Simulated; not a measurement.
# Chlorine (Cl2): shape, modes and thermochemistry

Aim: relax chlorine (Cl2) from a cheap starting geometry, then compute its harmonic vibrations to see whether it is a minimum and to get the zero-point energy and entropy, and look at its orbitals and charge.

Program: an electronic-structure code, Gaussian basis. Level of theory: RKS PBE0-D4/def2-TZVP. These are calculated values, not measurements.

Levels to be run: relaxation at PBE0-D4/def2-TZVP; harmonic vibrations at the same level; a single point in def2-TZVPP for the fields.

**Experimental background.**

Molecular chlorine, $\mathrm{Cl_2}$: measured properties

Chlorine is a diatomic gas under ordinary conditions. The values below are compiled ones from reference works and describe the gaseous molecule.

Spectroscopy gives an equilibrium bond length of $0.1989\ \mathrm{nm}$ [7]. Another compilation has $1.99\ \text{Å}$ [2], and an old value from band spectra is $1.98\ \text{Å}$ [8]. The harmonic constant of the stretching vibration is listed as $559.7\ \mathrm{cm^{-1}}$ [2]. An older spectroscopic value of $564.9\ \mathrm{cm^{-1}}$ [7] is doubtful, since it lies above the usual harmonic constant of about $560\ \mathrm{cm^{-1}}$, and the observed fundamental is lower still.

The spectroscopic dissociation energy $D_0$ is $2.481\ \mathrm{eV}$ [7]. The bond dissociation energy at $298\ \mathrm{K}$, from thermochemical data, is $58.2\ \mathrm{kcal/mol}$ [5], or about $2.5\ \mathrm{eV}$; the same figure is also tabulated simply as the bond energy [6]. The value at $298\ \mathrm{K}$ is expected to exceed $D_0$ by about $0.04\ \mathrm{eV}$, because it includes the thermal enthalpy of the atoms and the molecule. A static calculation without spin-orbit coupling should give a well deeper than $D_0$ by roughly $0.1\ \mathrm{eV}$, about one third of it from zero-point energy and the rest from the spin-orbit lowering of the two free atoms.

The first ionization energy is given as $11.48 \pm 0.01\ \mathrm{eV}$ [1] and as $11.50\ \mathrm{eV}$ [2]. For the electron affinity there are two older values, $2.44\ \mathrm{eV}$ [13] and $2.5\ \mathrm{eV}$ [12]. Both are close to the accepted adiabatic affinity of about $2.4\ \mathrm{eV}$; the vertical affinity is much smaller, as the bond lengthens considerably in the anion.

The mean polarizability volume is $4.50\ \text{Å}^3$ from molar refraction [11]. Other compiled values are $4.6 \times 10^{-30}\ \mathrm{m^3}$ [10] and an older $46.1 \times 10^{-25}\ \mathrm{cm^3}$ [9], which agree with each other at about $4.6\ \text{Å}^3$.

The molar heat capacity of the gas at constant pressure is $34.13\ \mathrm{J\,K^{-1}\,mol^{-1}}$ at $288.15\ \mathrm{K}$ and $1\ \mathrm{atm}$ [4]. At constant volume it is $6.01\ \mathrm{cal\,K^{-1}\,mol^{-1}}$ at room temperature [3], slightly below the usual value of roughly $6.1$ in the same unit.

Sources

[1] a printed reference work, on ionization potentials of molecular species
[2] a printed reference work, on atomic polarizabilities and spectroscopic constants of diatomic molecules
[3] a printed reference work, on kinetic theory and specific heats of gases
[4] a printed reference work, on heat capacities of gases and energy equipartition
[5] a printed reference work, on bond dissociation energies of gaseous molecules
[6] a printed reference work, on lone pairs, electronegativity and diatomic bond energies
[7] a printed reference work, on molecular spectroscopy data for small molecules
[8] a printed reference work, on interatomic potentials and constants of diatomic molecules
[9] a printed reference work, on high-pressure gas chromatography with supercritical mobile phases
[10] a printed reference work, on induced dipole interactions and molecular polarizabilities
[11] a printed reference work, on dipole moments and polarizabilities of small molecules
[12] a printed reference work, on ionization and excitation processes in gas plasmas
[13] a printed reference work, on molecular dipole moments, polarizabilities and electron affinities

Compared below:

From CRC Handbook of Chemistry and Physics, for the gas of Cl2 at 298.15 K: entropy 223.1 J/mol/K.

The runs below are set against these values where they give the same quantity.

### 1 The starting structure

SMILES `ClCl`, 2 atoms, charge 0, spin multiplicity 1.

Atoms are counted from 1 here; the program's logs count them from 0.

Bond lengths: Cl1–Cl2 2.016 Å.

Geometry (Å):

```xyz
2
charge 0, multiplicity 1
Cl    0.85985   -0.28631    0.44086
Cl   -0.85985    0.28631   -0.44086
```

The start is a GFN2-xTB geometry.

### 2 Optimising with PBE0-D4/def2-TZVP

File in.yaml:

```yaml
crystal:
  periodic: [false, false, false]
  atoms:
    - {symbol: Cl, position_ang: [0.859850, -0.286310, 0.440860]}
    - {symbol: Cl, position_ang: [-0.859850, 0.286310, -0.440860]}
basis:
  gaussian: {orbitals: def2-TZVP}
hamiltonian: {xc: pbe0, dispersion: d4}
relax: {f_tol: 0.005, max_steps: 150}
```

On the command line:

```sh
$ dft run in.yaml --threads 2 --pin off --events-out ev --progress --plain --max-ram 32768MiB --backend cpu
```

What it wrote (excerpt; [...] marks lines left out):

```text
Functional definition: PBE0
  name "PBE0"
  cite "Adamo & Barone, J. Chem. Phys. 110, 6158 (1999) doi:10.1063/1.478522"
  cite "Perdew, Burke & Ernzerhof, Phys. Rev. Lett. 77, 3865 (1996) doi:10.1103/PhysRevLett.77.3865"
  parent pbe
[...]
536 factors; their error is unknown
[...]
mean field -25036.89656916 eV, -920.0889782985 hartree, gradient 3.8e-6 eV, S^2 0.000000; 0 other end points of the search recorded, 0 dependent functions left out
[...]
reference -25036.89658837 eV, -920.0889790045 hartree; 17, 17 occupied and 57, 57 virtual orbitals, 536 factors
relax step   1: F+E_penalty+E_count = -25036.92153762 eV  Δ(F+E_penalty+E_count) = +0.000e0 eV  max|allowed force component| = 5.643e-1 eV/Å  Δτ_max = 0.0000 Å  (24 SCF iters, accepted)
[...]
relax step   2: F+E_penalty+E_count = -25036.93279148 eV  Δ(F+E_penalty+E_count) = -1.125e-2 eV  max|allowed force component| = 2.310e-2 eV/Å  Δτ_max = 0.0172 Å  (24 SCF iters, accepted)
[...]
relax step   3: F+E_penalty+E_count = -25036.93280843 eV  Δ(F+E_penalty+E_count) = -1.695e-5 eV  max|allowed force component| = 2.628e-4 eV/Å  Δτ_max = 0.0006 Å  (19 SCF iters, accepted)
536 factors; their error is unknown
[...]
mean field -25036.90781479 eV, -920.0893915679 hartree, gradient 2.5e-5 eV, S^2 0.000000; 1 other end points of the search recorded, 0 dependent functions left out
[...]
reference -25036.90783395 eV, -920.0893922719 hartree; 17, 17 occupied and 57, 57 virtual orbitals, 536 factors
Total energy: -25036.93282759 eV, -920.0903107712 hartree
Atom 0 at     0.845691    -0.281595     0.433600 Å, force    -0.000263     0.000088    -0.000135 eV/Å
Atom 1 at    -0.845691     0.281595    -0.433600 Å, force     0.000263    -0.000088     0.000135 eV/Å
Dipole moment:     0.000000    -0.000000     0.000000 e Å
```

It took 3.5 s on 2 threads, shared host.

Step by step:

| step | energy from step 1 (eV) | largest force component (eV/Å) |
| --- | --- | --- |
| 1 | 0.0000 | 0.5643 |
| 2 | -0.0113 | 0.0231 |
| 3 | -0.0113 | 0.0003 |

The bond:

| bond | before (Å) | after (Å) | change (Å) |
| --- | --- | --- | --- |
| Cl1–Cl2 | 2.016 | 1.982 | -0.033 |

Mulliken charges of the relaxed molecule (report file):

| atom | value (e) |
| --- | --- |
| Cl1 | 0.00 |
| Cl2 | 0.00 |

### 3 Harmonic vibrations

File in.yaml:

```yaml
crystal:
  periodic: [false, false, false]
  atoms:
    - {symbol: Cl, position_ang: [0.845691, -0.281595, 0.433600]}
    - {symbol: Cl, position_ang: [-0.845691, 0.281595, -0.433600]}
basis:
  gaussian: {orbitals: def2-TZVP}
hamiltonian: {xc: pbe0, dispersion: d4}
phonons: {temperatures: {t_min: 298.15, t_max: 900, t_step: 200}}
```

Launched as before.

What it wrote (excerpt; [...] marks lines left out):

```text
Functional definition: PBE0
  name "PBE0"
  cite "Adamo & Barone, J. Chem. Phys. 110, 6158 (1999) doi:10.1063/1.478522"
  cite "Perdew, Burke & Ernzerhof, Phys. Rev. Lett. 77, 3865 (1996) doi:10.1103/PhysRevLett.77.3865"
  parent pbe
[...]
536 factors; their error is unknown
[...]
mean field -25036.90781479 eV, -920.0893915679 hartree, gradient 3.8e-6 eV, S^2 0.000000; 0 other end points of the search recorded, 0 dependent functions left out
[...]
reference -25036.90783395 eV, -920.0893922719 hartree; 17, 17 occupied and 57, 57 virtual orbitals, 536 factors
[...]
536 factors; their error is unknown
[...]
mean field -25036.90781479 eV, -920.0893915679 hartree, gradient 1.6e-6 eV, S^2 0.000000; 0 other end points of the search recorded, 0 dependent functions left out
[...]
reference -25036.90783395 eV, -920.0893922719 hartree; 17, 17 occupied and 57, 57 virtual orbitals, 536 factors
[...]
536 factors; their error is unknown
mean field -25036.90774885 eV, -920.0893891447 hartree, gradient 2.3e-6 eV, S^2 0.000000; 0 other end points of the search recorded, 0 dependent functions left out
[...]
reference -25036.90776801 eV, -920.0893898488 hartree; 17, 17 occupied and 57, 57 virtual orbitals, 536 factors
[...]
536 factors; their error is unknown
mean field -25036.90774618 eV, -920.0893890467 hartree, gradient 2.4e-6 eV, S^2 0.000000; 0 other end points of the search recorded, 0 dependent functions left out
[...]
reference -25036.90776534 eV, -920.0893897505 hartree; 17, 17 occupied and 57, 57 virtual orbitals, 536 factors
Total energy: -25036.93282759 eV, -920.0903107712 hartree
Atom 0 at     0.845691    -0.281595     0.433600 Å, force    -0.000254     0.000085    -0.000130 eV/Å
Atom 1 at    -0.845691     0.281595    -0.433600 Å, force     0.000254    -0.000085     0.000130 eV/Å
Dipole moment:     0.000000    -0.000000     0.000000 e Å
Vibrations: 574.71 cm⁻¹, zero-point energy 0.035628 eV
```

It took 5.5 s on 2 threads, shared host.

Motions are named by where the mode's potential energy lies. Wavenumbers, unscaled:

| mode | cm⁻¹ | motion |
| --- | --- | --- |
| 1 | 575 | Cl–Cl stretch |

Ideal gas, rigid rotor and harmonic oscillator at 298.15 K and 1 bar, with symmetry number 2:

| term | value |
| --- | --- |
| zero-point energy | 0.8 kcal/mol |
| H(298) − E | 3.0 kcal/mol |
| entropy, translation | 162.0 J/(mol K) |
| entropy, rotation | 58.7 J/(mol K) |
| entropy, vibration | 2.1 J/(mol K) |
| entropy, total | 222.8 J/(mol K) |

### 4 Orbitals, density and potential

in.yaml: that of step 3 with these lines changed.

```diff
@@ -6,4 +6,4 @@
 basis:
-  gaussian: {orbitals: def2-TZVP}
+  gaussian: {orbitals: def2-TZVPP}
 hamiltonian: {xc: pbe0, dispersion: d4}
-phonons: {temperatures: {t_min: 298.15, t_max: 900, t_step: 200}}
+output: {orbitals: {seedname: orbitals}}
```

Same command.

What it wrote:

```text
Functional definition: PBE0
  name "PBE0"
  cite "Adamo & Barone, J. Chem. Phys. 110, 6158 (1999) doi:10.1063/1.478522"
  cite "Perdew, Burke & Ernzerhof, Phys. Rev. Lett. 77, 3865 (1996) doi:10.1103/PhysRevLett.77.3865"
  parent pbe
  parameter a = 0.25
  parameter kappa = 0.804
  parameter beta = 0.06672455060314922
  exchange = (1 - a)*pbe_x(kappa = kappa, mu = beta*pi^2/3) + a*exact_x
  correlation = pbe_c(beta = beta)
650 factors; their error is unknown
mean field evaluation 1: about -25036.7338 eV, gradient 8.7e0 eV
mean field evaluation 2: about -25036.8066 eV, gradient 5.3e0 eV
mean field evaluation 4: about -25036.8475 eV, gradient 2.5e-1 eV
mean field evaluation 8: about -25036.9118 eV, gradient 9.7e-4 eV
mean field -25036.91182127 eV, -920.0895388034 hartree, gradient 6.1e-6 eV, S^2 0.000000; 0 other end points of the search recorded, 0 dependent functions left out
reference -25036.91184043 eV, -920.0895395074 hartree; 17, 17 occupied and 67, 67 virtual orbitals, 650 factors
Total energy: -25036.93683407 eV, -920.0904580068 hartree
```

Run time: 0.92 s. Hardware: 2 threads, shared host.

The fields below are evaluated on a grid from the run's orbitals.

Frontier orbitals at PBE0-D4/def2-TZVPP, with the share of their density that lies nearest to each atom:

| orbital | energy (eV) | lies on |
| --- | --- | --- |
| HOMO-1 | -8.65 | Cl1, Cl2 about 50 % each |
| HOMO | -8.65 | Cl1, Cl2 about 50 % each |
| LUMO | -3.00 | Cl1, Cl2 about 50 % each |

ELF in a plane through or near 2 of the atoms.

Values, 10 rows by 14 columns:
```
0.00 0.00 0.00 0.00 0.01 0.00 0.00 0.00 0.00 0.01 0.00 0.00 0.00 0.00
0.00 0.00 0.01 0.08 0.23 0.20 0.03 0.01 0.10 0.24 0.17 0.03 0.00 0.00
0.00 0.00 0.04 0.34 0.66 0.61 0.16 0.04 0.42 0.67 0.53 0.15 0.01 0.00
0.00 0.01 0.10 0.63 0.90 0.90 0.52 0.24 0.81 0.92 0.82 0.34 0.02 0.00
0.00 0.01 0.11 0.62 0.36 0.36 0.62 0.65 0.39 0.33 0.76 0.34 0.02 0.00
0.00 0.01 0.10 0.58 0.23 0.84 0.47 0.74 0.33 0.49 0.55 0.32 0.02 0.00
0.00 0.01 0.12 0.66 0.87 0.82 0.66 0.48 0.77 0.85 0.84 0.36 0.02 0.00
0.00 0.00 0.08 0.52 0.82 0.81 0.33 0.12 0.65 0.84 0.73 0.25 0.01 0.00
0.00 0.00 0.03 0.24 0.52 0.48 0.09 0.03 0.29 0.53 0.42 0.10 0.00 0.00
0.00 0.00 0.00 0.02 0.06 0.04 0.01 0.00 0.02 0.06 0.04 0.00 0.00 0.00
```
The map spans 7.2 Å across and 5.2 Å up, centred on the molecule. Atoms in the plane (x, y in Å): Cl1 (1.0, 0.0), Cl2 (-1.0, 0.0).

On the surface of density 0.002 e/bohr³ the electrostatic potential runs, from the 1st to the 99th percentile, from -0.13 to 1.35 V.

### 5 Outcome

```
                  quantity            value
               point group              D∞h
                     steps                3
shift from the start (rms)          0.017 Å
              total energy   -25036.9328 eV
           dispersion term          -25 meV
             dipole moment           0.00 D
                wavenumber         575 cm⁻¹
         zero-point energy     0.8 kcal/mol
       entropy at 298.15 K  222.8 J/(mol K)
                HOMO, LUMO  -8.65, -3.00 eV
```

The atoms moved 0.017 Å (rms) from the start; Cl1–Cl2 went from 2.016 to 1.982 Å. All wavenumbers are real, so the end point is a minimum. The stiffest mode, 575 cm⁻¹, is a Cl–Cl stretch. The HOMO lies mostly on Cl1, Cl2 about 50 % each and the LUMO on Cl1, Cl2 about 50 % each.

Measured value: 223.1 J/mol/K (298.15 K; CRC Handbook of Chemistry and Physics); the calculated entropy at 298.15 K, 222.77 J/mol/K, differs by -0.33 J/mol/K.
